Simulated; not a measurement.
# S on an As site in GaAs, part 3 of 3

A defect calculation: S on an As site in GaAs, supercell of 32 sites, in the charges +1, 0.

DFT PBEsol, scalar-relativistic, plane waves, PAW. The steps go on from the part before.

## Step 13: Charge state +1

The start is the relaxed geometry of the nearest charge, nudged a little.

input.yaml reads:

```yaml
crystal:
  lattice:
    - [-5.6579528183, 5.6579528183, -5.6579528183]
    - [5.6579528183, 5.6579528183, 5.6579528183]
    - [5.6579528183, -5.6579528183, -5.6579528183]
  atoms:
    - { symbol: Ga, position: [0.2504790923, 0.7520824702, 0.0051876975] }
    - { symbol: Ga, position: [-0.0006175678, -2.40996e-05, 0.0004515181] }
    - { symbol: Ga, position: [0.5023154243, 0.7451848544, 0.7460250305] }
    - { symbol: Ga, position: [0.7513288832, 0.2508609107, 0.0011080535] }
    - { symbol: Ga, position: [0.2500091013, 0.0004165472, 0.7484625129] }
    - { symbol: Ga, position: [0.5004776401, 0.4989073653, 0.00033666] }
    - { symbol: Ga, position: [0.0001277616, 0.2484629468, 0.749913224] }
    - { symbol: Ga, position: [0.7493662547, 0.7498717259, 0.5001039888] }
    - { symbol: Ga, position: [0.5004328013, -9.58334e-05, 0.4993001142] }
    - { symbol: Ga, position: [0.7493001669, 0.4993956434, 0.749861277] }
    - { symbol: Ga, position: [0.0001750915, 0.7496457385, 0.2489003127] }
    - { symbol: Ga, position: [0.250352232, 0.2486854613, 0.5002060927] }
    - { symbol: Ga, position: [-0.0016374596, 0.4951686436, 0.4977267071] }
    - { symbol: Ga, position: [0.7511853648, 0.000404663, 0.2508218645] }
    - { symbol: Ga, position: [0.5013747337, 0.2507349247, 0.25115803] }
    - { symbol: Ga, position: [0.2502929428, 0.4993690986, 0.2487877162] }
    - { symbol: S, position: [0.2534447725, 0.7515717559, 0.753417026] }
    - { symbol: As, position: [-0.0002251255, -0.0022588907, 0.7502720306] }
    - { symbol: As, position: [0.498232285, 0.7496033472, 0.4992080389] }
    - { symbol: As, position: [0.750365289, 0.2496396038, 0.7501032958] }
    - { symbol: As, position: [0.2502034807, -0.0024265457, 0.4994123046] }
    - { symbol: As, position: [0.4985513675, 0.4990760333, 0.7502278155] }
    - { symbol: As, position: [0.002045877, 0.2508496298, 0.5018265208] }
    - { symbol: As, position: [0.7504260754, 0.7497174695, 0.2501781589] }
    - { symbol: As, position: [0.5009498046, 0.0002350825, 0.2487914805] }
    - { symbol: As, position: [0.7517780772, 0.5017629508, 0.5019782572] }
    - { symbol: As, position: [-0.000506297, 0.7496385868, -0.00204197] }
    - { symbol: As, position: [0.2504821611, 0.2496829212, 0.2503383447] }
    - { symbol: As, position: [0.0023885562, 0.5016872582, 0.2514434286] }
    - { symbol: As, position: [0.7487645779, 0.0002564723, 0.0004677522] }
    - { symbol: As, position: [0.5007692223, 0.2482761246, 0.0005448947] }
    - { symbol: As, position: [0.2501912364, 0.4990012111, -0.0021193353] }
  host:
    lattice:
      - [0.0, 2.8289764091, 2.8289764091]
      - [2.8289764091, 0.0, 2.8289764091]
      - [2.8289764091, 2.8289764091, 0.0]
    atoms:
      - { symbol: Ga, position: [0.0, 0.0, 0.0] }
      - { symbol: As, position: [0.75, 0.75, 0.75] }
total_charge: 1
basis:
  ecutwfc: 420
  xc_grid: 2
kpoints:
  mp_grid: { grid: [3, 3, 3], shift: [0.0, 0.0, 0.0] }
hamiltonian:
  xc: pbesol
scf:
  occupations: { method: gaussian, width: 0.02 }
output:
  forces: true
  stress: false
  eigenvalues: true
  charged_corrections:
    defect_position: [0.25, 0.75, 0.75]
    epsilon: [[16.1952, 0.0, 0.0], [0.0, 16.1952, 0.0], [0.0, 0.0, 16.1952]]
  write_density: true
  write_potential: true
  elf: true
  volumetric_format: npy
relax:
  adjacent_minimum: "off"
  f_tol: 0.025
  max_steps: 45
```

On the command line:

```bash
> dft run input.yaml --threads 4 --pin off --max-ram 8192MiB --backend cpu --events-out ev --progress --plain --runs-dir out
```

Log, shortened:

```text
Warning: RAYON_NUM_THREADS=4 ignored (pool sized by the plan → 4); use --threads N
[...]
Pseudopotentials: kind: paw
Pseudopotential: Ga, paw, valence charge 13, recommended cutoff 420 eV (normal), Ga.paw
Pseudopotential: S, paw, valence charge 6, recommended cutoff 420 eV (normal), S.paw
Pseudopotential: As, paw, valence charge 15, recommended cutoff 420 eV (normal), As.paw
Functional definition: PBEsol
[...]
Crystal: 32 atoms, lattice volume = 724.499 Å³
[...]
  F (periodic)     = -132990.239125  (uncorrected; the corrections below are reported, never added to it)
[...]
  F Makov-Payne    = -132990.096152  (F + E_corr1; no measured alignment; for a localised charge, not one spread in a band: unchecked)
  no potential alignment in this run, which stands beside a crystal: run the host's input off dft write-host-input, and read the two finished runs by dft place-levels (neither reads a slab, a wire or a sheet, whose cell leaves a vacuum)
--- Band table (eV; the first three rows and the last of 14) ---
[...]
```

## Step 14: More of the same log: S on a As site (c), charge +1, atoms relaxed at the host's cell

The log, continued:

```text
[... 3 lines left out ...]
--- Relaxed structure (3 steps of the walk, 3 accepted, 0 SCFs on fresh bases) ---
  F+E_penalty+E_count = -132990.23912534 eV   max|allowed force component| = 2.107e-3 eV/Å
  atoms:
    - { symbol: Ga, position: [0.2504040866603439, 0.749591285661897, 0.0019941952116847017] }
    - { symbol: Ga, position: [-0.00039147437834159097, -0.00033762279060663033, 0.0001869878930783805] }
    - { symbol: Ga, position: [0.5023080639287556, 0.7495131326225652, 0.7500371996211743] }
    - { symbol: Ga, position: [0.7512834964223349, 0.25044759629818447, 0.000883471436073896] }
    - { symbol: Ga, position: [0.2503960968179408, 0.0013729480232457236, 0.7500551170111505] }
    - { symbol: Ga, position: [0.5004847047106309, 0.4987611139637347, 0.0001872420070391515] }
    - { symbol: Ga, position: [0.00033115827065283154, 0.24865873972412877, 0.7500850942531911] }
    - { symbol: Ga, position: [0.7495314996721987, 0.7495777603394043, 0.5000136310762529] }
    - { symbol: Ga, position: [0.5004895860549486, -0.0003436571852165784, 0.4992989301057269] }
    - { symbol: Ga, position: [0.749525001130181, 0.49944016203767594, 0.7500677529523712] }
    - { symbol: Ga, position: [0.0003282778041237555, 0.7495516947028902, 0.24918947872773733] }
    - { symbol: Ga, position: [0.2504077393507512, 0.2486783585883624, 0.5000137736406142] }
    - { symbol: Ga, position: [-0.001551253113747683, 0.4975871873970305, 0.49813549843417404] }
    - { symbol: Ga, position: [0.7512702045232966, 0.00030293191004288067, 0.25092740817723536] }
    - { symbol: Ga, position: [0.5011971869791713, 0.2504302398569576, 0.2509463796293427] }
    - { symbol: Ga, position: [0.2503976203435843, 0.499435337386957, 0.24917302033780786] }
    - { symbol: S, position: [0.2503873842585181, 0.7495080788333903, 0.7500501374690969] }
    - { symbol: As, position: [-0.000293924584201688, -0.0026648342766722455, 0.7501014015597084] }
    - { symbol: As, position: [0.4981698655287698, 0.7495463778170106, 0.49932645052759816] }
    - { symbol: As, position: [0.7504223642155754, 0.24954725315006715, 0.7500939705082957] }
    - { symbol: As, position: [0.25039569765490377, -0.002673364581351284, 0.49935754534339316] }
    - { symbol: As, position: [0.4982021424142686, 0.4988217906062482, 0.7500996887838471] }
    - { symbol: As, position: [0.0025938169705594927, 0.2510015704608008, 0.5022780985615138] }
    - { symbol: As, position: [0.7504182331114712, 0.7495435725021677, 0.2500902752533526] }
    - { symbol: As, position: [0.5011417301675216, 0.0002867037347288326, 0.24859724493710628] }
    - { symbol: As, position: [0.7518773063185803, 0.5017703035724973, 0.5022860246031576] }
    - { symbol: As, position: [-0.0003338505702562, 0.749558262470857, -0.0021510651535497916] }
    - { symbol: As, position: [0.25041886208918823, 0.24954977762388755, 0.250098081153125] }
    - { symbol: As, position: [0.002627765893175815, 0.5017670341607644, 0.2515688129910493] }
    - { symbol: As, position: [0.7488887283579748, 0.00026541598356838447, 0.0007759730856637947] }
    - { symbol: As, position: [0.5011008850624835, 0.24803853308542403, 0.00077565962653392] }
    - { symbol: As, position: [0.25039482133463986, 0.4988503875193553, -0.0021446363645485494] }
```

It took 7.9 min on 4 threads of Arm Neoverse V2, shared host; peak memory 4.7 GiB.

The steps of the relaxation:

| step | energy from step 1 (eV/cell) | largest force component (eV/Å) |
| --- | --- | --- |
| 1 | 0.0000 | 0.4070 |
| 2 | -0.0186 | 0.0715 |
| 3 | -0.0203 | 0.0021 |

Step 1 is the start.

Largest move: Ga3, 0.05 Å.

The maps below use the cell's axes, with the origin moved to put the defect at the centre.

Density in a lattice plane of the grid's cell (edges 9.80 and 9.80 Å, at 0.505 of the third edge), which holds Ga and S and As.

Values in e/Å³, 12 rows by 12 columns:
```
 0.64  0.21  0.39  0.61  0.20  0.05  0.04  0.08  0.05  0.03  0.11  0.54
 0.06  0.05  0.28  1.35  0.55  0.24  1.00  0.42  0.07  0.03  0.05  0.09
 0.04  0.08  1.32 28.42  0.87  1.02 37.56  0.49  0.04  0.03  0.03  0.03
 0.03  0.11  0.59  0.74  0.22  0.36  0.52  0.17  0.04  0.06  0.09  0.05
 0.03  0.05  0.09  0.06  0.05  0.27  1.00  0.59  0.19  0.94  0.42  0.07
 0.04  0.04  0.03  0.03  0.07  0.83  0.26  0.81  0.80 38.44  0.55  0.05
 0.06  0.09  0.05  0.02  0.09  0.57  0.63  0.19  0.37  0.65  0.20  0.05
 0.92  0.39  0.07  0.02  0.04  0.07  0.05  0.05  0.30  1.49  0.55  0.23
41.03  0.46  0.05  0.02  0.03  0.03  0.02  0.08  1.48 27.24  0.80  0.86
 0.64  0.20  0.05  0.04  0.09  0.05  0.02  0.11  0.59  0.68  0.21  0.39
 1.38  0.56  0.23  0.75  0.40  0.07  0.02  0.05  0.09  0.06  0.05  0.28
30.71  0.80  0.95 42.75  0.49  0.04  0.01  0.03  0.03  0.03  0.08  1.18
```
Columns run along the first of these edges and rows up along the second, over one cell in 12 and 12 even steps from the bottom left corner. Atoms in the plane (fractional): Ga at (0.50, 0.76), Ga at (0.75, 0.51), Ga at (0.99, 0.26), Ga at (0.25, 0.00), S at (0.50, 0.51), As at (0.74, 0.25), As at (1.00, 0.01), As at (0.24, 0.75).

ELF in the same plane.

Values, 12 rows by 12 columns:
```
0.61 0.57 0.26 0.33 0.50 0.13 0.11 0.17 0.08 0.03 0.35 0.64
0.15 0.09 0.63 0.67 0.64 0.42 0.23 0.27 0.17 0.03 0.13 0.27
0.02 0.24 0.58 0.24 0.72 0.26 0.18 0.25 0.08 0.02 0.03 0.02
0.03 0.35 0.64 0.60 0.61 0.23 0.25 0.34 0.07 0.14 0.20 0.08
0.02 0.13 0.28 0.18 0.07 0.61 0.88 0.82 0.29 0.23 0.27 0.14
0.02 0.03 0.03 0.02 0.21 0.78 0.03 0.88 0.20 0.17 0.26 0.08
0.13 0.19 0.09 0.02 0.27 0.81 0.78 0.44 0.25 0.35 0.48 0.14
0.22 0.26 0.15 0.02 0.07 0.19 0.11 0.09 0.67 0.64 0.65 0.43
0.21 0.27 0.09 0.01 0.02 0.02 0.01 0.28 0.57 0.21 0.73 0.24
0.34 0.51 0.14 0.12 0.19 0.09 0.03 0.36 0.64 0.60 0.54 0.26
0.67 0.65 0.45 0.23 0.26 0.15 0.02 0.13 0.27 0.14 0.09 0.65
0.26 0.73 0.25 0.25 0.25 0.09 0.01 0.02 0.02 0.02 0.25 0.59
```
Columns run along the first of these edges and rows up along the second, over one cell in 12 and 12 even steps from the bottom left corner. Atoms in the plane (fractional): Ga at (0.50, 0.76), Ga at (0.75, 0.51), Ga at (0.99, 0.26), Ga at (0.25, 0.00), S at (0.50, 0.51), As at (0.74, 0.25), As at (1.00, 0.01), As at (0.24, 0.75).

Both are smooth fields of the valence electrons: close to the nuclei they are not physical.

Maxima of ELF outside the ion cores: 0.90 in the shell around S, 0.8 Å from S; 0.90 on the S–Ga line, 0.9 Å from S; 0.79 on the As–Ga line, 1.1 Å from As.

## Step 15: Energies of the defect

| charge | E(defect cell) - E(host) (eV) | image and alignment correction (eV) | over the neutral state, Fermi level at the valence top (eV) | formation energy (eV) | moment over the host's (μB) | largest move (Å) | neighbours |
| --- | --- | --- | --- | --- | --- | --- | --- |
| +1 | 3919.499 | -0.001 | -0.912 | -0.61 | 0.00 | 0.02 | 4 Ga at 2.47 Å |
| 0 | 3928.430 | 0.000 | 0.000 | 0.30 | 0.00 | 0.02 | 4 Ga at 2.46 Å |

Atoms are taken from and returned to the elements' standard states: As -4813.021 eV, S -884.892 eV an atom at this level. Charged cells are corrected for image charges with the static dielectric tensor and aligned with the host's potential at far atoms (dft place-levels); the valence top of the host lies at 8.019 eV on the runs' scale, and no band-filling term is added.

| Fermi level (eV) | charge +1 | charge 0 |
| --- | --- | --- |
| 0.00 | -0.61 | 0.30 |
| 0.11 | -0.51 | 0.30 |
| 0.21 | -0.40 | 0.30 |
| 0.32 | -0.29 | 0.30 |
| 0.43 | -0.19 | 0.30 |

## Step 16: What came out

What follows sums up all 3 parts. Changes of volume or cell count from the first structure of part 1.

| quantity | value |
| --- | --- |
| relaxed cell (conventional) | a = 5.658 Å, b = 5.658 Å, c = 5.658 Å, α = 90.00°, β = 90.00°, γ = 90.00° |
| space group (0.01 Å) | F-43m (No. 216) |
| volume | 22.64 Å³/atom |
| formation energy (elements from runs with the same settings, not shown) | -0.32 eV/atom |
| host gap | 0.43 eV |
| formation energy, neutral | 0.30 eV |
| moment, neutral | 0.00 μB |
| nearest atoms after relaxation, one image of each, neutral | 4 Ga at 2.46 Å |
| level (+1/0) above the valence top | 0.91 eV (outside the gap) |
| step 4, run with starting moments, ecutwfc 700 eV, mixing.algorithm msr1, mixing.beta 0.05, mixing.ndim 4, spin_polarized true (against step 3) | -1.1 meV/atom |

In words: Relaxation lowered the volume by 4.7 %. Against the measured lattice constant a of GaAs, 5.65325 Å (298 K; a printed reference work, textbook), the calculated 5.658 Å is off by +0.1 %. That is the cell relaxed with PBEsol, without thermal expansion or zero-point motion. The neutral defect costs 0.30 eV against the elements. The neutral defect adds no moment in this cell, where a carrier can spread over band states. Among the charges computed the stable one is +1 at the valence top and stays so across the gap of 0.43 eV. In charge 0 the extra carrier would gain by moving to a band edge of the host at this level and cell size; a small cell and a semilocal functional both favour that, so a real bound level isn't ruled out. The alignment term, up to 0.14 eV here, is marked as doubtful by the program in a cell of this size. Levels are placed in the host's Kohn-Sham gap, which is usually too small at this level and squeezes them. With 32 host sites the defect feels its images, so energies are good to tenths of an eV at best. Other minima may exist. Where the defect's electrons or holes spill into a band, band filling in so small a cell adds more. Starting moments were lost in some runs.
